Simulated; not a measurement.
# Y: stress in a strained cell

Y is deformed so: x and y strained by +1.5 %, z held. What stress and forces result, by LAPW, PAW and all-electron datasets made for the crystal?

Method: DFT PBE, scalar-relativistic.

1 further run of the same task is left out (set aside as unsound or not needed).

## (1) The structure to begin with

It takes space group P6_3/mmc (No. 194, hexagonal). Conventional cell: a = 3.653 Å, b = 3.653 Å, c = 5.695 Å, α = 90.00°, β = 90.00°, γ = 120.00°. Around Y (site symmetry -6m2) lie 12 Y at 3.54 to 3.65 Å.

Coordinates:

```cif
data_structure
_symmetry_space_group_name_H-M 'P 1'
_symmetry_Int_Tables_number 1
_cell_length_a 3.6534
_cell_length_b 3.6534
_cell_length_c 5.6948
_cell_angle_alpha 90.000
_cell_angle_beta 90.000
_cell_angle_gamma 120.000
_cell_volume 65.83
loop_
_atom_site_label
_atom_site_type_symbol
_atom_site_fract_x
_atom_site_fract_y
_atom_site_fract_z
_atom_site_occupancy
Y1 Y 0.33333 0.66667 0.25000 1
Y2 Y 0.66667 0.33333 0.75000 1
```

Atoms are numbered in the order of the input: Y1, Y2.

## (2) The deformed structure

Space group P6_3/mmc before, P6_3/mmc after.

## (3) Full-potential LAPW

The input, input.yaml:

```yaml
crystal:
  lattice:
    - [3.7081630104, 0.0, 0.0]
    - [-1.8540815052, 3.2113633683, 0.0]
    - [0.0, 0.0, 5.6947520381]
  atoms:
    - { symbol: "Y", position: [0.3333333333, 0.6666666667, 0.25] }
    - { symbol: "Y", position: [0.6666666667, 0.3333333333, 0.75] }
kpoints:
  mp_grid: { grid: [14, 14, 8] }
scf:
  occupations: { method: fermi_dirac, width: 0.08 }
hamiltonian:
  xc: pbe
  pseudopotentials: { kind: all_electron, lapw: { basis_error: 0.0005 } }
output:
  forces: true
  stress: true
  eigenvalues: true
```

## (4) Frozen-core PAW

Edit input.yaml of step 3 so:

```diff
@@ -14,3 +14,3 @@
   xc: pbe
-  pseudopotentials: { kind: all_electron, lapw: { basis_error: 0.0005 } }
+  pseudopotentials: { kind: paw }
 output:
@@ -19 +19,2 @@
   eigenvalues: true
+  efg: { contact_densities: true }
```

## (5) All-electron PAW on datasets made for the crystal

Edit input.yaml of step 4 so:

```diff
@@ -14,3 +14,3 @@
   xc: pbe
-  pseudopotentials: { kind: paw }
+  pseudopotentials: { kind: all_electron, datasets: crystal }
 output:
```

(Steps that only read results are left out.)

Before running it: what results should come out? Wanted: pressure; largest shear or deviatoric stress.

**Answer**, as computed:

```
                                 quantity                                              value
                                 pressure  LAPW -1.16, PAW -1.16, crystal datasets -1.16 GPa
largest shear or deviatoric stress (LAPW)                                           0.54 GPa
```

**Reading.** The largest part of the stress beyond the pressure is 0.54 GPa in size, in the zz component; the atoms are carried along and not relaxed. No run of the undeformed cell stands beside it, so the pressure holds what the given cell had before the change. PAW: stress within 0.01 GPa of LAPW. Crystal datasets: stress within 0.01 GPa of LAPW.

**Sources of the measured values.**

The stable form of yttrium under ordinary conditions is the hcp α phase. Its hexagonal cell is given in a reference work as a = 3.65 Å and c = 5.73 Å [3]. A measurement on yttrium foil by EXAFS at the Y K-edge gives a first-shell Y–Y distance of 3.61 ± 0.01 Å, fitted as one shell of 12 neighbours [7]. In the hcp cell these are six neighbours at the distance a and six slightly closer ones, so the fitted distance is an average over the two sets and agrees with the cell.

The energy needed to separate the crystal into atoms comes from reference works. One gives 100.49 kcal/mol at 0 K and 100.7 kcal/mol at 298.15 K [2]; the difference of about 0.2 kcal/mol reflects the larger heat content of the gas. The formation enthalpy of the atomic gas is also given as 421.3 kJ/mol [1], which matches the room-temperature value. Cohesive energies are listed as 4.37 eV/atom at 0 K, relative to neutral ground-state atoms [5], and as 100.8 kcal/mol [6]; these are the same value in different units. A static calculation leaves out the zero-point motion of the crystal, and its cohesive energy should therefore be compared with the 0 K value raised by roughly 0.02 eV/atom.

The standard entropy at 298 K is 44.4 J/(mol K) [4]. The transition from the α phase to the bcc β phase, which takes place on heating shortly below the melting point, has a compiled enthalpy of 4.99 kJ/mol [4], also given as 5.0 kJ/mol [11].

The compiled densities are 4.47 g/cm³ [10], 4.457 g/cm³ [8] and 4.478 g/cm³ [9]. The first is the usual value and agrees with the cell above; the other two are slightly off, one low and one high.

Sources

[1] a printed reference work, on standard thermodynamic data of minerals and elements
[2] a printed reference work, on thermochemical properties of yttrium and zinc compounds
[3] a printed reference work, on periodic table of element crystal structure data
[4] a printed reference work, on thermodynamic properties of rare-earth metals
[5] a printed reference work, on covalent crystals and cohesive energies of elements
[6] a printed reference work, on crystal bonding, cohesive energies and elasticity of elements
[7] "Local Environment of Sc and Y Dopant Ions in Aluminum Nitride Thin Films" (2024, doi:10.1021/acsaelm.3c01390)
[8] a printed reference work, on nodularising agents and rare earths for cast iron
[9] a printed reference work, on physical and magnetic constants of rare-earth metals
[10] a printed reference work, on physical constants of elements and simple compounds
[11] a printed reference work, on enthalpies of polymorphic transitions in elements and compounds

Cost: 3 timed runs behind this (inputs of 2 atoms) took 5.1 to 18 s of wall time each, on one thread (processor not recorded). The program was a development build.
